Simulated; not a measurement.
# CaO: relaxation and set-up runs

The task: find the equilibrium structure of CaO, then run the references that a scan would need.

The COD cell was measured well above room temperature, so it is larger than a cold one.

Computed with an electronic-structure code (DFT PBE, scalar-relativistic, plane waves, PAW, unless a step's input says otherwise).

**The experiment to reproduce.**

A printed reference work, textbook reports, for a bulk crystal of CaO: lattice constant a 4.8105 Å.

The results are compared with them further down.

### Step 1. The system as given

It takes space group Fm-3m (No. 225, cubic). Conventional cell: a = 4.898 Å, b = 4.898 Å, c = 4.898 Å, α = 90.00°, β = 90.00°, γ = 90.00°. Ca (site symmetry m-3m) is surrounded by 6 O at 2.45 Å. O (site symmetry m-3m) is surrounded by 6 Ca at 2.45 Å.

Structure file:

```cif
data_structure
_symmetry_space_group_name_H-M 'P 1'
_symmetry_Int_Tables_number 1
_cell_length_a 3.4634
_cell_length_b 3.4634
_cell_length_c 3.4634
_cell_angle_alpha 60.000
_cell_angle_beta 60.000
_cell_angle_gamma 60.000
_cell_volume 29.38
loop_
_atom_site_label
_atom_site_type_symbol
_atom_site_fract_x
_atom_site_fract_y
_atom_site_fract_z
_atom_site_occupancy
Ca1 Ca 0.00000 0.00000 0.00000 1
O1 O 0.50000 0.50000 0.50000 1
```

Source of the structure: the Crystallography Open Database.

### Step 2. Probe: one point at the start

input.yaml reads:

```yaml
crystal:
  lattice:
    - [0.0, 2.449, 2.449]
    - [2.449, 0.0, 2.449]
    - [2.449, 2.449, 0.0]
  atoms:
    - { symbol: Ca, position: [0.0, 0.0, 0.0] }
    - { symbol: O, position: [0.5, 0.5, 0.5] }
basis:
  ecutwfc: 420
kpoints:
  mp_grid: { grid: [6, 6, 6] }
hamiltonian:
  xc: pbe
scf:
  occupations: { method: gaussian, width: 0.1 }
output:
  forces: true
  stress: true
  eigenvalues: true
```

Launch:

```console
$ dft run input.yaml --threads 1 --pin off --max-ram 3072MiB --backend cpu --events-out ev --progress --plain --runs-dir out
```

Standard output:

```text
Warning: RAYON_NUM_THREADS=1 ignored (pool sized by the plan → 1); use --threads N
Engine: dft, x86_64-unknown-linux-gnu
Pseudopotentials: kind: paw
Pseudopotential: Ca, paw, valence charge 10, recommended cutoff 420 eV (normal), Ca.paw
Pseudopotential: O, paw, valence charge 6, recommended cutoff 420 eV (normal), O.paw
Functional definition: PBE
  parameter kappa = 0.804
  parameter beta = 0.06672455060314922
  exchange = pbe_x(kappa = kappa, mu = beta*pi^2/3)
  correlation = pbe_c(beta = beta)
Crystal: 2 atoms, lattice volume = 29.376 Å³
Basis set: ecut = 420 eV, 537 PW (Γ), exchange–correlation on 48×48×48 points (8 copies of the dense FFT grid, shifted against one another)
Bands: 12, of which v1, the nominal top of the filled ones, is band 8 counted from 1 (7 counted from 0)
Symmetry: 48 space group operations
Space group: Fm-3m (ITA 225), of the structure as read, at distance tolerance 3.1e-5 Å
k-points: 16 of 216
Non-local potential: Ca, projectors of the file, l = 0: 3, l = 1: 2, l = 2: 2
Non-local potential: O, projectors of the file, l = 0: 2, l = 1: 2, l = 2: 1
PAW form: soft (Blöchl's): semilocal exchange-correlation on the pseudo side does not see the compensation charge
PAW one-centre angular grid: Ca, 110 points (default); XC on 64 Gauss nodes
PAW one-centre angular grid: O, 110 points (default); XC on 64 Gauss nodes
Initial density: superposition of atomic densities (neutral atoms: chi_scale 0, normalization atom), corrected by the library's trained network
Initial wavefunctions: pseudopotential atomic-orbital guess
Functional: x = pbe(κ = 0.804, μ = 0.2195149727645171), c = pbe(β = 0.06672455060314922)
SCF iter   1: F=—  HF=-2387.707392 eV  |F-HF|=—  |Δ(HF+E_count)|=         —  Δρ=1.31e-3  dr2=4.58e-4  ethr=1.77e-3  ⟨swp⟩=6.4  Hψ=1289  notcnv=0
preconditioner: auto → none  [insulator: Δε(μ)=3.660 eV  Ē_g=17.893 eV  σ=0.100 eV  W_gap=1.00  n_scr=8 (ndim 8)  ℏωp=25.6 eV  f_vac=0.000  D(μ)=0.00/eV (n_scr^D=0)  ε∞_Penn≈3.1]
SCF iter   2: F=—  HF=-2387.707717 eV  |F-HF|=—  |Δ(HF+E_count)|=   3.26e-4  Δρ=2.43e-3  dr2=1.67e-3  ethr=2.86e-6  ⟨swp⟩=2.1  Hψ=444  notcnv=0
SCF iter   3: F=—  HF=-2387.707398 eV  |F-HF|=—  |Δ(HF+E_count)|=   3.20e-4  Δρ=7.76e-4  dr2=1.85e-4  ethr=2.86e-6  ⟨swp⟩=2.0  Hψ=248  notcnv=0
SCF iter   4: F=—  HF=-2387.707399 eV  |F-HF|=—  |Δ(HF+E_count)|=   1.16e-6  Δρ=5.37e-5  dr2=2.36e-7  ethr=1.15e-6  ⟨swp⟩=2.0  Hψ=240  notcnv=0
SCF iter   5: F=—  HF=-2387.707432 eV  |F-HF|=—  |Δ(HF+E_count)|=   3.31e-5  Δρ=7.03e-5  dr2=1.63e-6  ethr=1.47e-9  ⟨swp⟩=2.0  Hψ=305  notcnv=0
SCF iter   6: F=—  HF=-2387.707432 eV  |F-HF|=—  |Δ(HF+E_count)|=   3.05e-7  Δρ=3.08e-5  dr2=3.04e-7  ethr=1.47e-9  ⟨swp⟩=2.0  Hψ=247  notcnv=0
SCF iter   7: F=-2387.707432 eV  HF=-2387.707432 eV  |F-HF|=3.44e-8  |Δ(HF+E_count)|=   5.98e-8  Δρ=1.12e-5  dr2=3.97e-8  ethr=6.25e-10  ⟨swp⟩=4.0  Hψ=548  notcnv=0
SCF 1 converged in 7 iterations: F = -2387.707432 eV  dr2 = 3.97e-8
SCF converged after 7 iterations
Free energy (F): -2387.707432 eV
Harris-Foulkes:  -2387.707432 eV  (|F-HF|=3.44e-8)
Internal energy: -2387.707432 eV  (E = F + TS)
E sigma→0 (E₀):  -2387.707432 eV
Fermi energy:    8.919142 eV
--- Per-component energies (eV) ---
  E_band       = -112.081861
  E_kinetic    = 454.289479
  E_local      = -921.045265  (includes V_loc(G=0)·N_el)
  E_nonlocal   = 111.291441
  E_hartree    = 305.419545
  E_xc         = -212.776656
  E_vxc        = -267.640963  (∫ρ·V_xc dr)
  E_paw        = -1016.090416  (= ΣΔE_a)
  E_vpaw       = -99.814794  (= ΣTr[D̂ρ^β])
  E_aug_tail   = 0.002408  (compensation charges beyond the density's cutoff)
  E_ewald      = -1108.797968
  E_smearing   = -0.000000  (= −TS)
  E_closure    = -0.000000  (closes the sum)
  Σ components = -2387.707432   (vs F -2387.707432, Δ=0.00e0)
--- Forces (eV/Å), atoms counted from 1 ---
  atom   1  Ca    -0.00000000     0.00000000     0.00000000
  atom   2  O      0.00000000    -0.00000000     0.00000000
  max |Σ_I F_I| component: 1.11e-29 eV/Å
--- Stress (GPa, compression-positive) ---
       -3.991586       0.000000      -0.000000
        0.000000      -3.991586       0.000000
        0.000000      -0.000000      -3.991586
  P = ⅓ Tr σ = -3.9916 GPa (-39.916 kbar)
--- Band table (eV; the first three rows and the last of 16) ---
  k-point 0: bands = ["-30.7907", "-11.5916", "-11.5916", "-11.5916", "-8.3219", "7.0893", "7.0893", "7.0893", "11.3718", "13.1798", "13.1798", "13.1798"]
  k-point 1: bands = ["-30.7711", "-11.8513", "-11.6032", "-11.6032", "-8.0416", "6.2645", "6.7747", "6.7747", "12.4671", "13.1386", "13.6036", "13.6036"]
  k-point 2: bands = ["-30.7316", "-12.2839", "-11.6262", "-11.6262", "-7.5643", "5.0800", "6.2380", "6.2380", "13.4288", "14.3523", "14.5720", "14.5720"]
  k-point 15: bands = ["-30.6874", "-12.0084", "-11.8853", "-11.8559", "-7.8690", "5.8762", "6.0842", "6.2902", "12.0314", "14.4917", "15.0362", "16.2454"]
```

Run time: 0.34 s. Hardware: 1 thread of AMD EPYC 9R45 (Zen 5), shared host; peak memory 0.28 GiB.

The probe gives pressure -4.0 GPa, largest force 0.00 eV/Å, gap on this mesh 3.66 eV. By this gap the next run takes a mesh of 8×8×8 and a smearing of 0.02 eV.

(Continued in part 2 of 4.)
